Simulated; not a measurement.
# GaAs: Cu on a Ga site, part 3 of 3

What does a Cu on a Ga site cost in GaAs, and how do its neighbours move? It is set in a cell of 32 host atoms, in the charges 0, -1.

DFT LDA, scalar-relativistic, plane waves, PAW. Earlier steps stand in the parts before.

**13. The output, continued: Cu on a Ga site (a), charge +0, atoms relaxed at the host's cell, started again with a moment of 4 muB**

Output, continued (excerpt; [...] marks lines left out):

```text
[...]
--- Forces (eV/Å), atoms counted from 1 ---
  atom   1  Cu    -0.00053116     0.00114190     0.00222408
  atom   2  Ga    -0.00206528    -0.00030825    -0.00637009
  atom   3  Ga    -0.00012987    -0.00125579    -0.00196292
  atom   4  Ga    -0.00190269     0.00220903    -0.00004572
  atom   5  Ga    -0.00054068     0.00008630    -0.00033808
  atom   6  Ga    -0.00065019     0.00123958    -0.00206420
[...]
    19     As     15.0135     0.0733
    20     As     15.0137     0.0727
    21     As     15.0111     0.0896
    22     As     15.0138     0.0724
    23     As     15.0133     0.0736
    24     As     15.1617     0.1960
    25     As     15.0106     0.0914
    26     As     15.1595     0.1997
    27     As     15.0131     0.0742
    28     As     15.0130     0.0744
    29     As     15.0132     0.0741
    30     As     15.0137     0.0726
    31     As     15.0110     0.0900
  spilling = 0.001771 (of n_electrons = 454.000000)
```

It took 33 s on 4 threads of Arm Neoverse V1, shared host; peak memory 1.4 GiB.

The steps of the relaxation:

```csv
step,energy from step 1 (eV/cell),largest force component (eV/Å)
1,0.0000,0.0070
2,0.0000,0.0070
```

Step 1 is the start. Step 2 solves the same geometry again.

The cell's moment is 2.00 μB; within the atoms' spheres the largest parts sit on Cu1 (0.19), As17 (0.09), As27 (0.09), As25 (0.09), As19 (0.09).

Both starts end within 3 meV of each other, with 2.00 and 2.00 μB.

**14. Relaxing the defect, charge -1**

The start is the relaxed geometry of the nearest charge, nudged a little.

Input file input.yaml:

```yaml
crystal:
  lattice:
    - [5.6033815906, -5.6033815906, 5.6033815906]
    - [-5.6033815906, -5.6033815906, -5.6033815906]
    - [5.6033815906, 5.6033815906, -5.6033815906]
  atoms:
    - { symbol: Cu, position: [0.5045392099, 0.7503512466, 0.7502484846], spin: 2.0 }
    - { symbol: Ga, position: [0.7571535578, 0.754886382, 0.5054011279] }
    - { symbol: Ga, position: [0.7458652635, 0.5089453407, 0.7504498888] }
    - { symbol: Ga, position: [0.0008751807, 0.7504251781, 0.2505467016] }
    - { symbol: Ga, position: [-0.0005700832, 0.4940603857, 0.4989804775] }
    - { symbol: Ga, position: [0.0008886544, 0.2504265429, 0.7505441234] }
    - { symbol: Ga, position: [0.2506741945, 0.7454249011, 0.0017111243] }
    - { symbol: Ga, position: [0.2555751122, 0.505104421, 0.2640607141] }
    - { symbol: Ga, position: [0.2444134443, 0.2488431646, 0.4986443502] }
    - { symbol: Ga, position: [0.259545011, -0.0041902978, 0.7505245696] }
    - { symbol: Ga, position: [0.4961209955, 0.5004805091, 0.0019397187] }
    - { symbol: Ga, position: [0.5008318361, 0.2502789223, 0.2503855769] }
    - { symbol: Ga, position: [0.50553992, 0.0063897013, 0.5052585721] }
    - { symbol: Ga, position: [0.7508876432, 0.251653317, -0.0042832082] }
    - { symbol: Ga, position: [0.7418785383, -0.0085170821, 0.237143164] }
    - { symbol: Ga, position: [0.0021087696, 8.33233e-05, -0.0045172357] }
    - { symbol: As, position: [0.5150339969, -0.0055804439, 0.7545128576] }
    - { symbol: As, position: [0.7516208491, 0.001050882, 0.4962951578] }
    - { symbol: As, position: [0.7444296083, 0.7605778277, 0.7518547961] }
    - { symbol: As, position: [-0.0031583108, -0.0029005554, 0.2439800644] }
    - { symbol: As, position: [0.0045635135, 0.7477184636, 0.5010519466] }
    - { symbol: As, position: [-0.0046720978, 0.4995819459, 0.7504033113] }
    - { symbol: As, position: [0.2539076479, -0.002815402, 1.91151e-05] }
    - { symbol: As, position: [0.253970135, 0.7530896437, 0.256828743] }
    - { symbol: As, position: [0.2532988859, 0.5082397397, 0.5155875412] }
    - { symbol: As, position: [0.2500858456, 0.24542629, 0.7503970842] }
    - { symbol: As, position: [0.493818034, 0.7424847887, -0.014135712] }
    - { symbol: As, position: [0.5035142089, 0.5036107204, 0.2569444656] }
    - { symbol: As, position: [0.4979355423, 0.253932638, 0.5008915402] }
    - { symbol: As, position: [0.7475887556, 0.5035431662, 0.0001262697] }
    - { symbol: As, position: [0.7476537496, 0.2466986003, 0.2442017219] }
    - { symbol: As, position: [0.0061450903, 0.2556317486, 0.0050892363] }
  host:
    lattice:
      - [0.0, 2.8016907953, 2.8016907953]
      - [2.8016907953, 0.0, 2.8016907953]
      - [2.8016907953, 2.8016907953, 0.0]
    atoms:
      - { symbol: Ga, position: [0.0, 0.0, 0.0] }
      - { symbol: As, position: [0.75, 0.75, 0.75] }
total_charge: -1
basis:
  ecutwfc: 420
  xc_grid: 2
kpoints:
  mp_grid: { grid: [1, 1, 1], shift: [0.0, 0.0, 0.0] }
hamiltonian:
  xc: lda
scf:
  occupations: { method: gaussian, width: 0.02 }
output:
  forces: true
  stress: false
  eigenvalues: true
  populations: true
  charged_corrections:
    defect_position: [0.5, 0.75, 0.75]
    epsilon: [[15.8256, 0.0, 0.0], [0.0, 15.8256, 0.0], [0.0, 0.0, 15.8256]]
magnetization:
  spin_polarized: true
relax:
  adjacent_minimum: "off"
  f_tol: 0.025
  max_steps: 45
```

Launch:

```bash
$ dft run input.yaml --threads 4 --pin off --max-ram 8192MiB --backend cpu --events-out ev --progress --plain --runs-dir out
```

The program printed (excerpt; [...] marks lines left out):

```text
Warning: RAYON_NUM_THREADS=4 ignored (pool sized by the plan → 4); use --threads N
[...]
[... 5 set-up lines as earlier in the session ...]
[...]
Crystal: 32 atoms, lattice volume = 703.737 Å³
[...]
Starting moments: Σ|m| = 2 μB on 1 of 32 sites; this step starts from the density that it was given
[...]
SCF iter   1: F=—  HF=-138534.937580 eV  |F-HF|=—  |Δ(HF+E_count)|=         —  Δρ=1.28e-3 (↑1.28e-3 ↓1.19e-3)  dr2=1.54e-2  dr2_m=5.87e-3  M=1.000 μB ∫|m|=1.033 μB  β_m=0.30  ethr=3.30e-6  ⟨swp⟩=2.0  Hψ=1394  notcnv=0  defer=80
[...]
spin=Collinear: Kerker preconditioning applied to the charge; magnetization (m = ρ↑ − ρ↓) channel mixes plain (no charge-response kernel on spin).
```

**15. More of the same log: Cu on a Ga site (a), charge -1, atoms relaxed at the host's cell**

The log, continued (excerpt; [...] marks lines left out):

```text
SCF iter   2: F=—  HF=-138534.937049 eV  |F-HF|=—  |Δ(HF+E_count)|=   5.31e-4  Δρ=9.25e-4 (↑9.25e-4 ↓8.03e-4)  dr2=8.48e-3  dr2_m=2.78e-3  M=1.000 μB ∫|m|=1.033 μB  β_m=0.62  ethr=3.30e-6  ⟨swp⟩=1.0  Hψ=470  notcnv=0  defer=80
[...]
relax step   2: F+E_penalty+E_count = -138534.93596276 eV  Δ(F+E_penalty+E_count) = -4.843e-2 eV  max|allowed force component| = 1.573e-1 eV/Å  Δτ_max = 0.0541 Å  (7 SCF iters, dr2 threshold 2.08e-5 eV, accepted)
[...]
  F (periodic)     = -138534.963825  (uncorrected; the corrections below are reported, never added to it)
[...]
  F Makov-Payne    = -138534.816087  (F + E_corr1; no measured alignment; for a localised charge, not one spread in a band: unchecked)
  no potential alignment in this run, which stands beside a crystal: run the host's input off dft write-host-input, and read the two finished runs by dft place-levels (neither reads a slab, a wire or a sheet, whose cell leaves a vacuum)
--- Band table (eV) ---
```

**16. The log goes on: Cu on a Ga site (a), charge -1, atoms relaxed at the host's cell**

Output, continued (excerpt; [...] marks lines left out):

```text
[...]
--- Relaxed structure (8 steps of the walk, 8 accepted, 0 SCFs on fresh bases) ---
  F+E_penalty+E_count = -138534.96382455 eV   max|allowed force component| = 7.917e-3 eV/Å
  atoms:
    - { symbol: Cu, position: [0.5009497475088616, 0.7504447588809646, 0.7506645258902036] }
    - { symbol: Ga, position: [0.7525577657175677, 0.7555428177780662, 0.5109650895800877] }
[...]
    19     As     15.0511     0.0438
    20     As     15.0512     0.0435
    21     As     15.0511     0.0434
    22     As     15.0551     0.0210
    23     As     15.0511     0.0437
    24     As     15.2059     0.1049
    25     As     15.0511     0.0434
    26     As     15.2061     0.1048
    27     As     15.0550     0.0212
    28     As     15.0551     0.0210
    29     As     15.0511     0.0435
    30     As     15.0550     0.0212
    31     As     15.0509     0.0437
  spilling = 0.001808 (of n_electrons = 455.000000)
```

It took 1.7 min on 4 threads of Arm Neoverse V1, shared host; peak memory 1.4 GiB.

Relaxation path:

```csv
step,energy from step 1 (eV/cell),largest force component (eV/Å)
1,0.0000,0.5765
2,-0.0484,0.1573
3,-0.0594,0.0611
4,-0.0703,0.1185
5,-0.0739,0.0738
6,-0.0759,0.0443
7,-0.0763,0.0079
8,-0.0763,0.0079
```

Step 1 is the start. Step 8 solves the same geometry again.

Largest move: As17, 0.13 Å.

Total moment 1.00 μB. The largest moments inside atomic spheres (μB): Cu1 (0.12).

**17. Charge -1, second spin start**

From the relaxed positions the run starts again with a total moment of 3 μB; the lower of the two states is kept.

Input file input.yaml:

```yaml
crystal:
  lattice:
    - [5.6033815906, -5.6033815906, 5.6033815906]
    - [-5.6033815906, -5.6033815906, -5.6033815906]
    - [5.6033815906, 5.6033815906, -5.6033815906]
  atoms:
    - { symbol: Cu, position: [0.5009497475, 0.7504447589, 0.7506645259], spin: 3.0 }
    - { symbol: Ga, position: [0.7525577657, 0.7555428178, 0.5109650896] }
    - { symbol: Ga, position: [0.7526909549, 0.5108362976, 0.7557558] }
    - { symbol: Ga, position: [0.0010435052, 0.7504775083, 0.2506443582] }
    - { symbol: Ga, position: [-0.0054643795, 0.491939867, 0.4920847935] }
    - { symbol: Ga, position: [0.001057056, 0.2504534581, 0.750617256] }
    - { symbol: Ga, position: [0.2561830501, 0.7453575368, -0.0028665027] }
    - { symbol: Ga, position: [0.2493920053, 0.5039180235, 0.2593199001] }
    - { symbol: Ga, position: [0.2494730261, 0.2592229662, 0.5042046614] }
    - { symbol: Ga, position: [0.2563139681, -0.0029404606, 0.7455595317] }
    - { symbol: Ga, position: [0.5011079252, 0.5026236523, 0.0092719827] }
    - { symbol: Ga, position: [0.5008203229, 0.2503434296, 0.2505950823] }
    - { symbol: Ga, position: [0.501086303, 0.0090378471, 0.5028333916] }
    - { symbol: Ga, position: [0.7459079427, 0.241816778, -0.0095556493] }
    - { symbol: Ga, position: [0.7457988411, -0.0097836143, 0.2419859619] }
    - { symbol: Ga, position: [0.0073401527, -0.0016275465, -0.0014817636] }
    - { symbol: As, position: [0.501039486, -0.0114815897, 0.7416614481] }
    - { symbol: As, position: [0.7493213441, 0.0017058886, 0.4990151818] }
    - { symbol: As, position: [0.7479955315, 0.7594802552, 0.759709097] }
    - { symbol: As, position: [0.0039035164, 0.0021223501, 0.2505967993] }
    - { symbol: As, position: [-0.0018972034, 0.747552786, 0.4994127892] }
    - { symbol: As, position: [-0.0019138571, 0.4991457892, 0.7476644265] }
    - { symbol: As, position: [0.2572186494, -0.0023782316, -0.0021917469] }
    - { symbol: As, position: [0.2527671698, 0.75347721, 0.2507636092] }
    - { symbol: As, position: [0.2538063915, 0.5123545048, 0.5125327684] }
    - { symbol: As, position: [0.2527759336, 0.2505892135, 0.7536876115] }
    - { symbol: As, position: [0.5009764513, 0.74139086, -0.011251362] }
    - { symbol: As, position: [0.5010170902, 0.5031389529, 0.2597861213] }
    - { symbol: As, position: [0.501018452, 0.2595710241, 0.503406488] }
    - { symbol: As, position: [0.7493314866, 0.4987971516, 0.0018935525] }
    - { symbol: As, position: [0.7445169871, 0.241373768, 0.2415377651] }
    - { symbol: As, position: [0.0039270861, 0.2504327569, 0.0022633207] }
  host:
    lattice:
      - [0.0, 2.8016907953, 2.8016907953]
      - [2.8016907953, 0.0, 2.8016907953]
      - [2.8016907953, 2.8016907953, 0.0]
    atoms:
      - { symbol: Ga, position: [0.0, 0.0, 0.0] }
      - { symbol: As, position: [0.75, 0.75, 0.75] }
total_charge: -1
basis:
  ecutwfc: 420
  xc_grid: 2
kpoints:
  mp_grid: { grid: [1, 1, 1], shift: [0.0, 0.0, 0.0] }
hamiltonian:
  xc: lda
scf:
  occupations: { method: gaussian, width: 0.02 }
output:
  forces: true
  stress: false
  eigenvalues: true
  populations: true
  charged_corrections:
    defect_position: [0.5, 0.75, 0.75]
    epsilon: [[15.8256, 0.0, 0.0], [0.0, 15.8256, 0.0], [0.0, 0.0, 15.8256]]
magnetization:
  spin_polarized: true
relax:
  adjacent_minimum: "off"
  f_tol: 0.025
  max_steps: 45
```

Launch:

```bash
$ dft run input.yaml --threads 4 --pin off --max-ram 8192MiB --backend cpu --events-out ev --progress --plain --runs-dir out
```

The program printed (excerpt; [...] marks lines left out):

```text
Warning: RAYON_NUM_THREADS=4 ignored (pool sized by the plan → 4); use --threads N
[...]
[... 5 set-up lines as earlier in the session ...]
[...]
Crystal: 32 atoms, lattice volume = 703.737 Å³
[...]
E sigma→0 (E₀):  -138534.963806 eV
Entropy (-TS):   -0.000037 eV (-0.001 meV/atom)
Fermi energy:    8.659516 eV
[...]
--- Forces (eV/Å), atoms counted from 1 ---
  atom   1  Cu    -0.00150324     0.00378150     0.00015317
  atom   2  Ga     0.00351444    -0.00118585     0.00248798
  atom   3  Ga    -0.00004103     0.00432948     0.00200014
  atom   4  Ga    -0.00025924     0.00146478    -0.00151209
  atom   5  Ga    -0.00035578     0.00055341    -0.00791700
  atom   6  Ga    -0.00072232     0.00130279    -0.00105989
  atom   7  Ga     0.00148283     0.00208295    -0.00140672
```

**18. The log goes on: Cu on a Ga site (a), charge -1, atoms relaxed at the host's cell, started again with a moment of 3 muB**

The log, continued:

```text
  atom   8  Ga     0.00022378    -0.00505538    -0.00087482
  atom   9  Ga    -0.00133354     0.00298380     0.00272827
  atom  10  Ga    -0.00156362     0.00587166    -0.00203253
  atom  11  Ga    -0.00036345     0.00096515     0.00632715
  atom  12  Ga     0.00057904    -0.00104861     0.00262582
  atom  13  Ga    -0.00064384     0.00101628     0.00481565
  atom  14  Ga    -0.00463717     0.00261521    -0.00065475
  atom  15  Ga    -0.00099766    -0.00224701     0.00067134
  atom  16  Ga     0.00124525     0.00063654    -0.00399146
  atom  17  As    -0.00082444    -0.00589063    -0.00580416
  atom  18  As    -0.00107109    -0.00113202    -0.00170220
  atom  19  As     0.00247017    -0.00549687     0.00697782
  atom  20  As     0.00217083    -0.00108974    -0.00070263
  atom  21  As    -0.00143306    -0.00031455     0.00120237
  atom  22  As    -0.00109152    -0.00176362     0.00137531
  atom  23  As    -0.00004125    -0.00330804    -0.00280399
  atom  24  As    -0.00106551     0.00069226     0.00039878
  atom  25  As    -0.00065534     0.00099882     0.00424954
  atom  26  As     0.00031496    -0.00090479    -0.00006281
  atom  27  As     0.00181355     0.00028544    -0.00625873
  atom  28  As    -0.00299671     0.00076072     0.00009082
  atom  29  As     0.00175473    -0.00054718     0.00058432
  atom  30  As     0.00176171    -0.00143888    -0.00189626
  atom  31  As     0.00251281     0.00128381    -0.00001955
  atom  32  As     0.00175577    -0.00020191     0.00201129
  max |Σ_I F_I| component: 4.80e-7 eV/Å
--- Charged-cell corrections in eV (Makov–Payne, q = -1.000 e, ε = 15.826) ---
  F (periodic)     = -138534.963825  (uncorrected; the corrections below are reported, never added to it)
  E_corr1          = +0.147738  (monopole, q²α_M/2εL)
  F Makov-Payne    = -138534.816087  (F + E_corr1; no measured alignment; for a localised charge, not one spread in a band: unchecked)
  no potential alignment in this run, which stands beside a crystal: run the host's input off dft write-host-input, and read the two finished runs by dft place-levels (neither reads a slab, a wire or a sheet, whose cell leaves a vacuum)
--- Band table (eV) ---
[... 2 lines left out ...]
--- Relaxed structure (2 steps of the walk, 2 accepted, 0 SCFs on fresh bases) ---
  F+E_penalty+E_count = -138534.96382452 eV   max|allowed force component| = 7.917e-3 eV/Å
  atoms:
    - { symbol: Cu, position: [0.5009497475000001, 0.7504447589000001, 0.7506645259] }
    - { symbol: Ga, position: [0.7525577657, 0.7555428178000001, 0.5109650896] }
    - { symbol: Ga, position: [0.7526909549, 0.5108362976000002, 0.7557558000000001] }
    - { symbol: Ga, position: [0.0010435051999999612, 0.7504775083000002, 0.25064435820000003] }
    - { symbol: Ga, position: [-0.005464379500000011, 0.4919398669999999, 0.4920847935] }
    - { symbol: Ga, position: [0.0010570560000000007, 0.2504534581, 0.7506172560000001] }
    - { symbol: Ga, position: [0.25618305009999986, 0.7453575368, -0.0028665026999999677] }
    - { symbol: Ga, position: [0.24939200530000002, 0.5039180235, 0.2593199001] }
    - { symbol: Ga, position: [0.24947302610000002, 0.2592229662, 0.5042046614] }
    - { symbol: Ga, position: [0.25631396810000007, -0.0029404606, 0.7455595317000001] }
    - { symbol: Ga, position: [0.5011079252, 0.5026236522999998, 0.0092719827] }
    - { symbol: Ga, position: [0.5008203229, 0.2503434296, 0.25059508230000005] }
    - { symbol: Ga, position: [0.501086303, 0.009037847099999965, 0.5028333916] }
    - { symbol: Ga, position: [0.7459079427000003, 0.24181677800000012, -0.009555649299999996] }
    - { symbol: Ga, position: [0.7457988411, -0.009783614299999965, 0.24198596189999994] }
    - { symbol: Ga, position: [0.0073401527, -0.0016275465000000003, -0.0014817636000000003] }
    - { symbol: As, position: [0.501039486, -0.011481589700000017, 0.7416614480999999] }
    - { symbol: As, position: [0.7493213441, 0.0017058886000000245, 0.49901518180000004] }
    - { symbol: As, position: [0.7479955315000002, 0.7594802552000001, 0.759709097] }
    - { symbol: As, position: [0.003903516400000001, 0.0021223501000000033, 0.2505967993] }
    - { symbol: As, position: [-0.0018972033999999777, 0.747552786, 0.4994127892] }
    - { symbol: As, position: [-0.0019138570999999577, 0.49914578920000013, 0.7476644265000001] }
    - { symbol: As, position: [0.25721864940000005, -0.0023782316000000026, -0.0021917468999999856] }
    - { symbol: As, position: [0.2527671698, 0.75347721, 0.25076360919999996] }
    - { symbol: As, position: [0.2538063915, 0.5123545048, 0.5125327684] }
    - { symbol: As, position: [0.25277593360000006, 0.2505892135, 0.7536876115] }
    - { symbol: As, position: [0.5009764513000001, 0.74139086, -0.011251361999999987] }
    - { symbol: As, position: [0.5010170902, 0.5031389529, 0.2597861213] }
    - { symbol: As, position: [0.5010184520000001, 0.2595710241, 0.503406488] }
    - { symbol: As, position: [0.7493314866000002, 0.4987971516000001, 0.0018935525000000342] }
    - { symbol: As, position: [0.7445169871, 0.24137376799999993, 0.24153776510000008] }
    - { symbol: As, position: [0.003927086100000005, 0.2504327569, 0.0022633207000000155] }
--- Löwdin populations: 32 sites ---
  site symbol       q [e]    m [muB]
     0     Cu     18.3576     0.0956
     1     Ga     12.9589     0.0039
     2     Ga     12.9589     0.0039
     3     Ga     12.9635     0.0012
     4     Ga     12.9513    -0.0009
     5     Ga     12.9634     0.0012
     6     Ga     12.9590     0.0039
     7     Ga     12.9590     0.0039
     8     Ga     12.9590     0.0039
     9     Ga     12.9589     0.0039
    10     Ga     12.9513    -0.0009
    11     Ga     12.9625    -0.0018
    12     Ga     12.9513    -0.0009
    13     Ga     12.9590     0.0040
    14     Ga     12.9590     0.0039
    15     Ga     12.9513    -0.0009
    16     As     15.2065     0.1040
    17     As     15.0509     0.0437
    18     As     15.2065     0.1037
    19     As     15.0511     0.0438
    20     As     15.0512     0.0435
    21     As     15.0511     0.0434
    22     As     15.0551     0.0210
    23     As     15.0511     0.0437
    24     As     15.2059     0.1049
    25     As     15.0511     0.0434
    26     As     15.2061     0.1048
    27     As     15.0550     0.0212
    28     As     15.0551     0.0210
    29     As     15.0511     0.0435
    30     As     15.0550     0.0212
    31     As     15.0509     0.0437
  spilling = 0.001808 (of n_electrons = 455.000000)
```

Run time: 33 s. Hardware: 4 threads of Arm Neoverse V1, shared host; peak memory 1.4 GiB.

Step by step:

| step | energy from step 1 (eV/cell) | largest force component (eV/Å) |
| --- | --- | --- |
| 1 | 0.0000 | 0.0079 |
| 2 | 0.0000 | 0.0079 |

Step 1 is the start. Step 2 solves the same geometry again.

The cell's moment is 1.00 μB; within the atoms' spheres the largest parts sit on Cu1 (0.12).

Both starts end within 3 meV of each other, with 1.00 and 1.00 μB.

**19. Putting the energies together**

| charge | E(defect cell) - E(host) (eV) | image and alignment correction (eV) | over the neutral state, Fermi level at the valence top (eV) | formation energy (eV) | moment over the host's (μB) | largest move (Å) | neighbours |
| --- | --- | --- | --- | --- | --- | --- | --- |
| 0 | -2847.866 | 0.000 | 0.000 | 0.87 | 2.00 | 0.12 | 4 As at 2.34 Å |
| -1 | -2839.248 | 0.206 | 0.585 | 1.46 | 1.00 | 0.12 | 4 As at 2.34 Å |

Atoms are taken from and returned to the elements' standard states: Ga -3706.981 eV, Cu -6555.721 eV an atom at this level. Charged cells are corrected for image charges with the static dielectric tensor and aligned with the host's potential at far atoms (dft place-levels); the valence top of the host lies at 8.238 eV on the runs' scale, and no band-filling term is added.

```
Fermi level (eV)  charge 0  charge -1
            0.00      0.87       1.46
            0.12      0.87       1.34
            0.24      0.87       1.22
            0.36      0.87       1.09
            0.49      0.87       0.97
```

**20. Results**

What follows sums up all 3 parts. Changes of volume or cell count from the first structure of part 1.

| quantity | value |
| --- | --- |
| relaxed cell (conventional) | a = 5.603 Å, b = 5.603 Å, c = 5.603 Å, α = 90.00°, β = 90.00°, γ = 90.00° |
| space group (0.01 Å) | F-43m (No. 216) |
| volume | 21.99 Å³/atom |
| formation energy (elements from runs with the same settings, not shown) | -0.32 eV/atom |
| host gap | 0.49 eV |
| formation energy, neutral (Γ alone, not converged) | 0.87 eV |
| moment, neutral (Γ alone) | 2.00 μB |
| nearest atoms after relaxation, one image of each, neutral | 4 As at 2.34 Å |
| level (0/-1) above the valence top | 0.59 eV (outside the gap) |

**Reading.** Relaxation lowered the volume by 7.5 %. A measured lattice constant a of GaAs is 5.65325 Å (298 K; a printed reference work, textbook); the calculated 5.603 Å misses it by -0.9 %. That is the cell relaxed with LDA, without thermal expansion or zero-point motion. The zone centre alone is far too coarse a mesh for this cell, so these numbers show that error and are not the defect's properties. The neutral defect changes the cell's moment by 2.00 μB. Among the charges computed the stable one is 0 at the valence top and stays so across the gap of 0.49 eV. In charge -1 the extra carrier would gain by moving to a band edge of the host at this level and cell size; a small cell and a semilocal functional both favour that, so a real bound level isn't ruled out. The alignment term, up to 0.06 eV here, is marked as doubtful by the program in a cell of this size. Levels are placed in the host's Kohn-Sham gap, which is usually too small at this level and squeezes them. A cell of 32 sites leaves finite-size errors of tenths of an eV, or more where the defect fills or empties host bands. Other minima may exist.
